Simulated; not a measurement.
# SF2: geometry and frequencies at several levels

Wanted for SF2: geometry and frequencies at several levels.

Method: the levels named in each step.

## (1) The starting structure

Bond lengths: F1–S2 1.633 Å, S2–F3 1.633 Å. Angles: F1–S2–F3 97.4°.

As a file:

```xyz
3

F    -1.2258   -0.4954   -0.0026
S    -0.0009    0.5844   -0.0029
F     1.2275   -0.4910    0.0075
```

## (2) A rough first relaxation, PBE-D4/def2-SVP

Input file input.yaml:

```yaml
crystal:
  periodic: [false, false, false]
  atoms:
    - { symbol: F, position_ang: [-1.22578, -0.49537, -0.00261] }
    - { symbol: S, position_ang: [-0.00091, 0.5844, -0.00289] }
    - { symbol: F, position_ang: [1.22753, -0.49098, 0.00749] }
basis:
  gaussian: { orbitals: def2-SVP }
hamiltonian:
  xc: pbe
  dispersion: d4
relax:
  f_tol: 0.03
  max_steps: 200
```

Command:

```bash
$ dft run input.yaml --threads 4 --pin off --max-ram 10240MiB --backend cpu --events-out ev --progress --plain --runs-dir out
```

Further steps of the session: Relaxation, PBE0-D4/def2-TZVPP; Relaxation, CCSD(T)/cc-pV(T+d)Z; Frequencies, CCSD(T)/cc-pV(T+d)Z.

What does the calculation give? Wanted: F1–S2 at CCSD(T)/cc-pV(T+d)Z; S2–F3 at CCSD(T)/cc-pV(T+d)Z; frequencies at CCSD(T)/cc-pV(T+d)Z.

As calculated:

| quantity | value |
| --- | --- |
| F1–S2 at CCSD(T)/cc-pV(T+d)Z | 1.595 Å |
| S2–F3 at CCSD(T)/cc-pV(T+d)Z | 1.595 Å |
| frequencies at CCSD(T)/cc-pV(T+d)Z | 354 to 849 cm⁻¹ |

**Reading.** The F–S distance spreads over 0.005 Å, from PBE0-D4/def2-TZVPP (shortest) to CCSD(T)/cc-pV(T+d)Z. Measured dipole moment of F2S: 1.05 D (NIST CCCBDB Release 22 (SRD 101), experimental dipoles). This calculation gives 1.15 D (+9.2 %). That is CCSD(T)/cc-pV(T+d)Z. No mode is imaginary, so the geometry is a minimum.

**Sources of the measured values.**

Sulfur difluoride (SF$_2$), free molecule

Sulfur difluoride is a bent triatomic molecule with a singlet ground state, $\tilde{X}\,^1A_1$ [5]. The data below refer to the gas, except for one set of vibrational frequencies measured in a matrix.

Microwave spectroscopy gives an S–F bond length of $1.5921$ Å and an F–S–F angle of $98.20^\circ$, as compiled in a reference work [2]. A second compilation lists $158.8$ pm and $98^\circ$ [1]. The two lengths differ by about $0.4$ pm, while the angles agree to the nearest degree.

The electric dipole moment is tabulated as $3.50 \times 10^{-30}$ C m [3] and as $1.05$ D [4], which are the same value to the precision quoted.

For the vibrational fundamentals of the ground state, a compilation of gas-phase spectroscopy gives $840$ cm$^{-1}$ for the symmetric stretch $\nu_1$, $357$ cm$^{-1}$ for the bend $\nu_2$ and $809$ cm$^{-1}$ for the antisymmetric stretch $\nu_3$ [7]. Later high-resolution work on the gas places $\nu_3$ a few wavenumbers higher. Compiled values for the matrix-isolated molecule are $825.4$, $357.5$ and $799.2$ cm$^{-1}$ in the same order [6]. The matrix values of the two stretches are thus lower by about $15$ and $10$ cm$^{-1}$, whereas the bend is almost unchanged. Anharmonicity puts the observed stretching fundamentals below the corresponding harmonic frequencies, by roughly $10$ cm$^{-1}$.

Three $5p$ Rydberg states have been observed by mass-selective (3+1) resonance-enhanced multiphoton ionization of $^{32}$SF$_2$, made by a pulsed discharge through SF$_6$ and argon in a molecular beam [5]. Their 0–0 band origins, given as three-photon energies above the vibrationless level of the ground state, are $71837$ cm$^{-1}$ for $\tilde{K}(5p_1)$, $72134$ cm$^{-1}$ for $\tilde{L}(5p_2)$ and $72336$ cm$^{-1}$ for $\tilde{M}(5p_3)$ [5]. These are energies between vibrational levels, and neither vertical excitation energies nor maxima of one-photon absorption. The symmetric S–F stretch, read from the band intervals of each progression, is $915$ cm$^{-1}$ in $\tilde{K}$, $912$ cm$^{-1}$ in $\tilde{L}$ and $926$ cm$^{-1}$ in $\tilde{M}$ [5]. These three frequencies describe the excited states and are to be compared with calculations on those states, not on the ground state.

Sources

[1] a printed reference work, on bonding and geometry of period 3 fluorides
[2] a printed reference work, on gas-phase molecular structures of inorganic molecules
[3] a printed reference work, on dipole and quadrupole moments of gas molecules
[4] a printed reference work, on electric dipole moments of small molecules
[5] "Observation of the 5p Rydberg states of sulfur difluoride radical by resonance-enhanced multiphoton ionization spectroscopy" (2008, arXiv:0808.1200)
[6] a printed reference work, on vibrational frequencies of triatomic metal halide molecules
[7] a printed reference work, on vibrational frequencies of triatomic metal halides

NIST CCCBDB Release 22 (SRD 101), experimental dipoles reports, for the gas of F2S: dipole moment 1.05 D.

Wall time of the runs with 3 atoms in the input, where recorded: CCSD(T)/cc-pV(T+d)Z relaxation, 75 s; CCSD(T)/cc-pV(T+d)Z vibrational analysis, 1.7 min. They ran on 4 threads of Intel Xeon at 2.7 GHz. This isn't a like-for-like benchmark. The hosts were shared, so the times are rough. The program was a development build.
